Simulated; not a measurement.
# CN (SMILES [C]#N) at 6 levels

Wanted: a comparison of 6 runs (UHF/3-21G, U-wB97M-V/3-21G, UBHLYP/6-31G, UHSE06/3-21G, UCCSDT/6-31G, UCCSD/3-21G) of CN. 

The results are computed with an electronic-structure code.

77 further runs of the same task are left out: 77 set aside as unsound or not needed.

**Experimental background.**

**Q: What is the bond length?**
A: Reference works give 1.1718 Å for the gas-phase molecule in its ²Σ ground state [1, 2]. This is the equilibrium separation, derived from molecular spectroscopy [1].

**Q: Where does the C–N stretch lie?**
A: The compiled harmonic wavenumber of gaseous ¹²C¹⁴N is 2068.705 cm⁻¹ [1], the value to set beside a harmonic calculation. Anharmonicity lowers the observed fundamental by roughly 26 cm⁻¹. A gas-phase fundamental of 2046.16 cm⁻¹, quoted from earlier work [4], lies only 22.5 cm⁻¹ below the harmonic value and so appears about 4 cm⁻¹ too high. In solid argon, infrared spectra place the band at 2044.4 cm⁻¹ [3, 4], and that of ¹³CN at 2002.2 cm⁻¹ [4]. These are fundamentals of the trapped radical, which the matrix may shift slightly from the gas.

**Q: What is known of electronic excitation, ionisation and electron attachment?**
A: Laser-induced fluorescence in acetonitrile or methane/nitrogen plasmas excites the B ²Σ⁺ ← X ²Σ⁺ transition at 387 nm [7]; this is a pump wavelength, not a measured absorption maximum. The compiled first ionisation energy is 14 eV [11], a rounded value. For the electron affinity, reference works give 3.82 eV [5] and 3.862 eV [6]; the second agrees with the accepted value, while the first is older and slightly low.

**Q: How strong is the bond, and what is the enthalpy of formation?**
A: The compiled dissociation energy D₀ is 755.6 kJ/mol [10], roughly 10 kJ/mol above the value now accepted. Compiled enthalpies of formation of the gas are 423 ± 4 kJ/mol [8] and, at 0 K, 456 ± 12 kJ/mol [9]. Both are old values, lying on either side of the roughly 440 kJ/mol now accepted, and the difference between them is far too large to come from temperature. None of these three energies is suited to a fine test.

Sources

[1] a printed reference work, on spectroscopic constants of diatomic molecules
[2] a printed reference work, on bond properties of heteronuclear diatomic molecules
[3] "Cyanides, Isocyanides, and Hydrides of Zn, Cd and Hg from Metal Atom and HCN Reactions: Matrix Infrared Spectra and Electronic Structure Calculations" (2021, doi:10.1002/cphc.202100011)
[4] "(Noble Gas) n ‐NC+ Molecular Ions in Noble Gas Matrices: Matrix Infrared Spectra and Electronic Structure Calculations" (2021, doi:10.1002/chem.202103142)
[5] a printed reference work, on molecular dipole moments, polarizabilities and electron affinities
[6] a printed reference work, on electron affinities and ionization of atoms and molecules
[7] a printed reference work, on laser-induced fluorescence detection of plasma species
[8] a printed reference work, on thermochemical and electrochemical data tables
[9] a printed reference work, on standard thermodynamic properties of substances
[10] a printed reference work, on spatial-energy parameters and molecular dissociation energies
[11] a printed reference work, on molecular orbital description of homonuclear diatomic molecules

This is context; the session makes no direct comparison.

## Step 1: The system as given

The species is CN (2 atoms), meant as a doublet with charge 0. SMILES: `[C]#N`. The N2–C1 distance was set to 2.900 Å, away from the relaxed value.

## Step 2: A single-point energy at UHF/3-21G (run 1)

run.yaml

```yaml
crystal:
  periodic: [false, false, false]
  atoms:
    - symbol: C
      position_ang: [1.982382, -0.641594, 1.020791]
    - symbol: N
      position_ang: [-0.495600, 0.160400, -0.255200]
basis:
  gaussian:
    orbitals: 3-21G.json
magnetization:
  spin_polarized: true
  initial_magnetization: 1
hamiltonian:
  xc: hf
accuracy: high
```

The basis set 3-21G is read from a file made from the Basis Set Exchange's data (not shown).

On the command line:

```console
$ dft run run.yaml --threads 1 --pin off --max-ram 2610MiB --events-out events.jsonl --progress --plain --runs-dir runs
```

Output:

```text
Warning: RAYON_NUM_THREADS=1 ignored (pool sized by the plan → 1); use --threads N
Functional definition: HF
  name "HF"
  exchange = exact_x
  correlation = 0
375 factors; integrals over basis functions are off by at most 3.9e-9 eV
mean field evaluation 1: about -2458.1477 eV, gradient 4.1e1 eV
mean field evaluation 2: about -2458.1479 eV, gradient 4.1e1 eV
mean field evaluation 4: about -2412.7454 eV, gradient 8.2e1 eV
mean field evaluation 8: about -2489.1697 eV, gradient 5.7e0 eV
mean field evaluation 16: about -2489.4267 eV, gradient 3.3e-8 eV
mean field evaluation 32: about -2492.2043 eV, gradient 2.3e-2 eV
mean field evaluation 64: about -2492.1986 eV, gradient 6.0e-2 eV
mean field evaluation 96: about -2490.1771 eV, gradient 1.4e0 eV
mean field evaluation 128: about -2485.0638 eV, gradient 6.9e0 eV
mean field evaluation 160: about -2486.3839 eV, gradient 9.6e0 eV
mean field -2492.21271074 eV, -91.5871278372 hartree, gradient 8.1e-8 eV, S^2 2.751611; 5 other end points of the search recorded, 0 dependent functions left out
reference -2492.21271074 eV, -91.5871278372 hartree; 7, 6 occupied and 11, 12 virtual orbitals, 375 factors
Total energy: -2492.21271074 eV, -91.5871278372 hartree
```

Run time: 0.28 s. Hardware: 1 thread of Intel Xeon Platinum 8375C at 2.90GHz (Ice Lake), shared host.

## Step 3: The energy at U-wB97M-V/3-21G (run 2)

run.yaml

```yaml
crystal:
  periodic: [false, false, false]
  atoms:
    - {symbol: C, position_ang: [1.982382, -0.641594, 1.020791]}
    - {symbol: N, position_ang: [-0.495600, 0.160400, -0.255200]}
basis:
  gaussian:
    orbitals: 3-21G.json
magnetization:
  spin_polarized: true
  initial_magnetization: 1
hamiltonian:
  xc: {name: wB97M-V}
accuracy: high
```

The basis set 3-21G is read from a file made from the Basis Set Exchange's data (not shown).

On the command line:

```console
$ dft run run.yaml --threads 1 --pin off --max-ram 2610MiB --events-out events.jsonl --progress --plain --runs-dir runs
```

Output:

```text
Warning: RAYON_NUM_THREADS=1 ignored (pool sized by the plan → 1); use --threads N
Functional definition: wB97M-V
  name "wB97M-V"
  parameter omega = 0.3/bohr
  parameter cx = 0.15
  parameter cx01 = 1.007
  parameter cx10 = 0.259
  parameter css00 = 0.443
  parameter css04 = -1.437
  parameter css10 = -4.535
  parameter css20 = -3.390
  parameter css43 = 4.278
  parameter cos00 = 1.000
  parameter cos10 = 1.358
  parameter cos20 = 2.924
  parameter cos21 = -8.812
  parameter cos60 = -1.390
  parameter cos61 = 9.142
  parameter b = 6.0
  parameter c = 0.01
  gx(w, u) = 1 - cx + cx01*u + cx10*w
  gss(w, u) = css00 + css04*u^4 + css10*w + css20*w^2 + css43*w^4*u^3
  gos(w, u) = cos00 + cos10*w + (cos20 + cos21*u)*w^2 + (cos60 + cos61*u)*w^6
  exchange = spin_sum(e_x_unif_sr(omega)*gx(b97_w, b97_u_x)) + cx*exact_x_sr(omega) + exact_x_lr(omega)
  correlation = spin_sum(e_c_pw_mod_same_spin*gss(b97_w, b97_u_same))
      + integral(e_c_pw_mod_opposite_spin*gos(b97_w_opposite, b97_u_opposite)) + vv10(b, c)
375 factors; integrals over basis functions are off by at most 3.9e-9 eV
136 factors; integrals over basis functions are off by at most 2.6e-9 eV
mean field evaluation 1: about -2467.6256 eV, gradient 5.0e1 eV
mean field evaluation 2: about -2257.8327 eV, gradient 1.4e2 eV
mean field evaluation 4: about -2445.5300 eV, gradient 8.6e1 eV
mean field evaluation 8: about -2500.9522 eV, gradient 5.8e0 eV
mean field evaluation 16: about -2501.3714 eV, gradient 1.1e-8 eV
mean field evaluation 32: about -2501.3714 eV, gradient 8.3e-7 eV
mean field -2501.37143489 eV, -91.9237047417 hartree, gradient 3.1e-8 eV, S^2 2.680380; 2 other end points of the search recorded, 0 dependent functions left out
reference -2501.37143640 eV, -91.9237047971 hartree; 7, 6 occupied and 11, 12 virtual orbitals, 375 factors
Total energy: -2501.37143640 eV, -91.9237047971 hartree
```

It took 9 s on 1 thread of Intel Xeon Platinum 8375C at 2.90GHz (Ice Lake), shared host; peak memory 0.26 GiB.

Runs 3 to 5 aren't shown in full; the table further down has their settings and results.

## Step 4: The energy at UCCSD/3-21G (run 6)

run.yaml

```yaml
crystal:
  periodic: [false, false, false]
  atoms:
    - {symbol: C, position_ang: [1.982382, -0.641594, 1.020791]}
    - {symbol: "N", position_ang: [-0.495600, 0.160400, -0.255200]}
basis:
  gaussian:
    orbitals: 3-21G.json
magnetization:
  spin_polarized: true
  initial_magnetization: 1
correlation:
  method: ccsd
  frozen_orbitals: {C: 1, "N": 1}
accuracy: high
scf:
  omitted_lower_state_checks: [cluster_reference, increment]
```

The basis set 3-21G is read from a file made from the Basis Set Exchange's data (not shown).

On the command line:

```console
$ dft run run.yaml --threads 1 --pin off --max-ram 2610MiB --events-out events.jsonl --progress --plain --runs-dir runs
```

Output:

```text
Warning: RAYON_NUM_THREADS=1 ignored (pool sized by the plan → 1); use --threads N
[... 17 lines left out ...]
2 core orbitals not correlated: weight in the atoms' cores, before any rotation towards them, 1.000 or more for the frozen orbitals, at most 0.000 for the correlated occupied ones
[... 47 lines left out ...]
Total energy: -2494.08390869 eV, -91.6558930934 hartree
Checks for a lower state left out: cluster_reference, increment
```

Run time: 0.61 s. Hardware: 1 thread of Intel Xeon Platinum 8375C at 2.90GHz (Ice Lake), shared host.

## Step 5: All runs side by side

| run | level | frozen core orbitals | energy (Eh) | ⟨S²⟩ | wall time |
| --- | --- | --- | --- | --- | --- |
| 1 | UHF/3-21G | – | -91.587128 | 2.752 | 0.28 s |
| 2 | U-wB97M-V/3-21G | – | -91.923705 | 2.680 | 9 s |
| 3 | UBHLYP/6-31G | – | -92.408075 | 2.695 | 1.1 s |
| 4 | UHSE06/3-21G | – | -91.828194 | 2.664 | 1.8 s |
| 5 | UCCSDT/6-31G | 2 | -92.134957 | 2.755 | 3.9 s |
| 6 | UCCSD/3-21G | 2 | -91.655893 | 2.752 | 0.61 s |

## Step 6: Summary of results

| quantity | value |
| --- | --- |
| run 6: total energy | -91.65589 Eh |
| run 6: correlation energy (2 core orbitals frozen) | -68.8 mEh |
| run 6: ⟨S²⟩ of the reference determinant | 2.752 |
| run 6: T1 diagnostic | 0.004 |

What this shows: Totals of different functionals can't be ranked against each other. Spin contamination of the reference: run 5 ⟨S²⟩ = 2.76, run 1 ⟨S²⟩ = 2.75, run 6 ⟨S²⟩ = 2.75, run 3 ⟨S²⟩ = 2.69, run 2 ⟨S²⟩ = 2.68, run 4 ⟨S²⟩ = 2.66. Where it is this large, the reference is a mixture of spin states, and values that rest on it are in doubt. All runs together took 17 s, the longest 9 s.
